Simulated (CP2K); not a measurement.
# HNO2 (nitrous acid): PBE/DZVP-MOLOPT-SR-GTH (core potential)

Aim: the vertical ionisation energy of HNO2 (nitrous acid) at PBE/DZVP-MOLOPT-SR-GTH (core potential), from 2 runs. 

The calculation is run with CP2K 2026.2.

3 further runs of the same task are left out: 1 that didn't finish, 2 set aside as unsound or not needed.

**Experimental background.**

Nitrous acid has planar trans and cis conformers, which need separate calculations. For the ideal gas at 0 K, a reference work gives formation enthalpies from the elements of $-17.37 \pm 0.32$ kcal/mol (trans) and $-16.85 \pm 0.32$ kcal/mol (cis) [1]. Another compilation gives $-78.66$ and $-76.57$ kJ/mol, respectively, for the gas [2]; these fit room temperature rather than 0 K, since the thermal shift makes the formation enthalpy more negative by roughly 6 kJ/mol. Both place trans lower, by $0.52$ kcal/mol [1] and $2.09$ kJ/mol [2]. Zero-point energy makes the 0 K formation enthalpies less negative than static reaction energies, by roughly 5 kcal/mol. The total dipole moment of the gas-phase cis conformer is compiled as $1.423$ D [4].

Infrared spectra were taken at 11 K in solid argon, on material sublimed from electron-irradiated ice and redeposited with the argon; both conformers were identified by comparison with literature band positions [3]. The trans lines include the O–H stretch at $3568.4$ cm$^{-1}$, the N=O stretch at $1688.1$ cm$^{-1}$ and, as the lower member of a close pair, the N–O–H bend at $1263.8$ cm$^{-1}$ [3]. For cis, the N=O stretch lies at $1632.8$ cm$^{-1}$ and the N–O stretch at $850.2$ cm$^{-1}$ [3]. These are anharmonic fundamentals of a molecule held in a matrix. A harmonic calculation should place the O–H stretch higher, by roughly 200 cm$^{-1}$, mostly through anharmonicity, with a smaller contribution from the lowering of this mode by argon.

Sources

[1] a printed reference work, on enthalpies of formation of small gas molecules
[2] a printed reference work, on thermochemical data and chemical exergy of inorganic compounds
[3] "VIZSLA -- Versatile Ice Zigzag Sublimation Setup for Laboratory Astrochemistry" (2021, arXiv:2107.00445)
[4] a printed reference work, on electric dipole moments of small molecules

This is context; the session makes no direct comparison.

## (1) The structure to begin with

HNO2 has 4 atoms, charge 0, and is taken as a singlet. SMILES: `O=NO`. The shape is that of a PBE0-D4/def2-TZVP optimisation.

Bond lengths: O1–N2 1.162 Å, N2–O3 1.397 Å, O3–H4 0.967 Å. Angles: O1–N2–O3 111.2°, N2–O3–H4 102.9°.

## (2) A single-point energy at PBE/DZVP-MOLOPT-SR-GTH (core potential)

Contents of molecule.inp:

```
&GLOBAL
  PROJECT_NAME molecule
  RUN_TYPE ENERGY
  PRINT_LEVEL MEDIUM
&END GLOBAL
&FORCE_EVAL
  METHOD QUICKSTEP
  &DFT
    BASIS_SET_FILE_NAME BASIS_MOLOPT
    POTENTIAL_FILE_NAME GTH_POTENTIALS
    &QS
      METHOD GPW
      EPS_DEFAULT 1.0E-10
    &END QS
    &MGRID
      CUTOFF 400
      REL_CUTOFF 50
      NGRIDS 4
    &END MGRID
    &POISSON
      PERIODIC NONE
      POISSON_SOLVER MULTIPOLE
    &END POISSON
    &SCF
      SCF_GUESS ATOMIC
      EPS_SCF 1.0E-06
      MAX_SCF 80
      ADDED_MOS 10
      &DIAGONALIZATION
        ALGORITHM STANDARD
      &END DIAGONALIZATION
      &MIXING
        METHOD BROYDEN_MIXING
        ALPHA 0.3
        NBUFFER 4
      &END MIXING
    &END SCF
    &XC
      &XC_FUNCTIONAL PBE
      &END XC_FUNCTIONAL
    &END XC
    &PRINT
      &MOMENTS
        PERIODIC F
        REFERENCE COM
        MAX_MOMENT 1
      &END MOMENTS
      &MO ON
        ENERGIES T
        OCCUPATION_NUMBERS T
        NDIGITS 6
        &EACH
          QS_SCF 0
        &END EACH
        ADD_LAST NUMERIC
      &END MO
      &HIRSHFELD OFF
      &END HIRSHFELD
    &END PRINT
  &END DFT
  &SUBSYS
    &CELL
      ABC 7.8 7.9 9.8
      PERIODIC NONE
    &END CELL
    &COORD
      O      0.413650     0.047230     1.437260
      N      0.320150    -0.419400     0.377370
      O     -0.362650     0.434660    -0.492650
      H     -0.371140    -0.062490    -1.321980
    &END COORD
    &TOPOLOGY
      &CENTER_COORDINATES
      &END CENTER_COORDINATES
    &END TOPOLOGY
    &KIND O
      BASIS_SET DZVP-MOLOPT-SR-GTH-q6
      POTENTIAL GTH-PBE-q6
    &END KIND
    &KIND N
      BASIS_SET DZVP-MOLOPT-SR-GTH-q5
      POTENTIAL GTH-PBE-q5
    &END KIND
    &KIND H
      BASIS_SET DZVP-MOLOPT-SR-GTH-q1
      POTENTIAL GTH-PBE-q1
    &END KIND
  &END SUBSYS
&END FORCE_EVAL
```

Launch:

```
$ OMP_NUM_THREADS=1 cp2k.psmp -i molecule.inp > molecule.out 2>&1
```

Standard output:

```text
CP2K| version string:                                       CP2K version 2026.2
[...]
 GLOBAL| Method name                                                        CP2K
[...]
 GLOBAL| Run type                                                         ENERGY
[...]
 DFT| Spin restricted Kohn-Sham (RKS) calculation                            RKS
 DFT| Multiplicity                                                             1
[...]
 DFT| Charge                                                                   0
[...]
 FUNCTIONAL| PBE:
 QS| Method:                                                                 GPW
[...]
 QS| Density cutoff [a.u.]:                                                200.0
[...]
 QS| Relative density cutoff [a.u.]:                                        25.0
[...]
                             - Atoms:                                          4
[...]
                             - Spherical basis functions:                     44
[...]
 Number of electrons:                                                         18
[...]
     1 NoMix/Diag. 0.30E+00    0.6     0.69579771       -42.4800053865 -4.25E+01
[...]
    22 Broy./Diag. 0.30E+00    0.7     0.00000038       -42.4974017488  1.82E-06
  *** SCF run converged in    22 steps ***
[...]
  Overlap energy of the core charge distribution:               0.00000008697272
  Self energy of the core charge distribution:               -109.31350695661251
  Core Hamiltonian energy:                                     31.29673454141008
  Hartree energy:                                              45.30484189282556
  Exchange-correlation energy:                                 -9.78547131336570
  Total energy:                                               -42.49740174876986
[...]
                     Mulliken Population Analysis
 #  Atom  Element  Kind  Atomic population                           Net charge
       1     O        1          5.974964                              0.025036
       2     N        2          5.060260                             -0.060260
       3     O        1          6.136689                             -0.136689
       4     H        3          0.828086                              0.171914
 # Total charge                             18.000000                 -0.000000
[...]
  Dipole moment [Debye]
    X= -0.2868157E+00 Y= -0.6090594E+00 Z= -0.1918519E+01  Total=      2.0332069
 ENERGY| Total FORCE_EVAL ( QS ) energy [hartree]            -42.497401748769860
[...]
```

Run time: 15 s. Hardware: 1 thread of Arm Neoverse V2, shared host; peak memory 0.74 GiB.

## (3) The doublet cation

Contents of mol.inp:

```
&GLOBAL
  PROJECT_NAME mol
  RUN_TYPE ENERGY
  PRINT_LEVEL MEDIUM
&END GLOBAL
&FORCE_EVAL
  METHOD QUICKSTEP
  &DFT
    BASIS_SET_FILE_NAME BASIS_MOLOPT
    POTENTIAL_FILE_NAME GTH_POTENTIALS
    CHARGE 1
    MULTIPLICITY 2
    UKS T
    &QS
      METHOD GPW
      EPS_DEFAULT 1.0E-10
    &END QS
    &MGRID
      CUTOFF 400
      REL_CUTOFF 50
      NGRIDS 4
    &END MGRID
    &POISSON
      PERIODIC NONE
      POISSON_SOLVER MULTIPOLE
    &END POISSON
    &SCF
      SCF_GUESS ATOMIC
      EPS_SCF 1.0E-06
      MAX_SCF 50
      &OT
        MINIMIZER DIIS
        PRECONDITIONER FULL_ALL
      &END OT
      &OUTER_SCF
        EPS_SCF 1.0E-06
        MAX_SCF 10
      &END OUTER_SCF
    &END SCF
    &XC
      &XC_FUNCTIONAL PBE
      &END XC_FUNCTIONAL
    &END XC
    &PRINT
      &MOMENTS
        PERIODIC F
        REFERENCE COM
        MAX_MOMENT 1
      &END MOMENTS
      &MO_CUBES
        NLUMO 3
        NHOMO -1
        WRITE_CUBE F
      &END MO_CUBES
      &HIRSHFELD OFF
      &END HIRSHFELD
    &END PRINT
  &END DFT
  &SUBSYS
    &CELL
      ABC 7.8 7.9 9.8
      PERIODIC NONE
    &END CELL
    &COORD
      O      0.413650     0.047230     1.437260
      N      0.320150    -0.419400     0.377370
      O     -0.362650     0.434660    -0.492650
      H     -0.371140    -0.062490    -1.321980
    &END COORD
    &TOPOLOGY
      &CENTER_COORDINATES
      &END CENTER_COORDINATES
    &END TOPOLOGY
    &KIND O
      BASIS_SET DZVP-MOLOPT-SR-GTH-q6
      POTENTIAL GTH-PBE-q6
    &END KIND
    &KIND N
      BASIS_SET DZVP-MOLOPT-SR-GTH-q5
      POTENTIAL GTH-PBE-q5
    &END KIND
    &KIND H
      BASIS_SET DZVP-MOLOPT-SR-GTH-q1
      POTENTIAL GTH-PBE-q1
    &END KIND
  &END SUBSYS
&END FORCE_EVAL
```

Launch:

```
$ OMP_NUM_THREADS=1 cp2k.psmp mol.inp > mol.out
```

Standard output:

```text
CP2K| version string:                                       CP2K version 2026.2
[...]
 GLOBAL| Method name                                                        CP2K
[...]
 GLOBAL| Run type                                                         ENERGY
[...]
 DFT| Spin unrestricted (spin-polarized) Kohn-Sham calculation               UKS
 DFT| Multiplicity                                                             2
[...]
 DFT| Charge                                                                   1
[...]
 FUNCTIONAL| PBE:
 QS| Method:                                                                 GPW
[...]
 QS| Density cutoff [a.u.]:                                                200.0
[...]
 QS| Relative density cutoff [a.u.]:                                        25.0
[...]
                             - Atoms:                                          4
[...]
                             - Spherical basis functions:                     44
[...]
 Number of electrons:                                                          9
[...]
     1 OT DIIS     0.15E+00    0.9     0.14700006       -40.5211044846 -4.05E+01
[...]
    48 OT DIIS     0.15E+00    1.0     0.00000086       -42.0975552324 -2.08E-10
  *** SCF run converged in    48 steps ***
[...]
  Overlap energy of the core charge distribution:               0.00000008697272
  Self energy of the core charge distribution:               -109.31350695661251
  Core Hamiltonian energy:                                     30.62976691426141
  Hartree energy:                                              45.95255385661234
  Exchange-correlation energy:                                 -9.36636913366970
  Total energy:                                               -42.09755523243575
[...]
                     Mulliken Population Analysis
 #  Atom  Element  Kind  Atomic population (alpha,beta) Net charge  Spin moment
       1     O        1         3.070779     2.559901     0.369320     0.510877
       2     N        2         2.481422     2.217389     0.301188     0.264033
       3     O        1         3.078443     2.842560     0.078997     0.235883
       4     H        3         0.369356     0.380149     0.250495    -0.010793
 # Total charge and spin        9.000000     8.000000     1.000000     1.000000
[...]
  Dipole moment [Debye]
    X= -0.1441989E+00 Y= -0.1010757E+01 Z= -0.2101163E+01  Total=      2.3360884
[...]
 HOMO - LUMO gap [eV] :    2.336345
 ENERGY| Total FORCE_EVAL ( QS ) energy [hartree]            -42.097555232435752
[...]
```

It took 50 s on 1 thread of Arm Neoverse V2, shared host; peak memory 0.65 GiB.

## (4) What came out

Level: PBE/DZVP-MOLOPT-SR-GTH (core potential).

```
                                          quantity         value
                        singlet HNO2: total energy  -42.49740 Eh
                       singlet HNO2: dipole moment        2.03 D
                         singlet HNO2: HOMO energy      -6.37 eV
                         singlet HNO2: LUMO energy      -3.21 eV
                       singlet HNO2: HOMO–LUMO gap       3.16 eV
                      doublet cation: total energy  -42.09756 Eh
doublet cation: HOMO energy (highest over α and β)     -17.17 eV
 doublet cation: LUMO energy (lowest over α and β)     -15.38 eV
                              doublet cation: ⟨S²⟩         0.754
vertical ionisation energy (to the doublet cation)     10.880 eV
```

In words: The vertical ionisation energy comes to 10.88 eV (1050 kJ/mol). The negative HOMO energy of the first species, 6.37 eV, lies 4.51 eV below that difference.
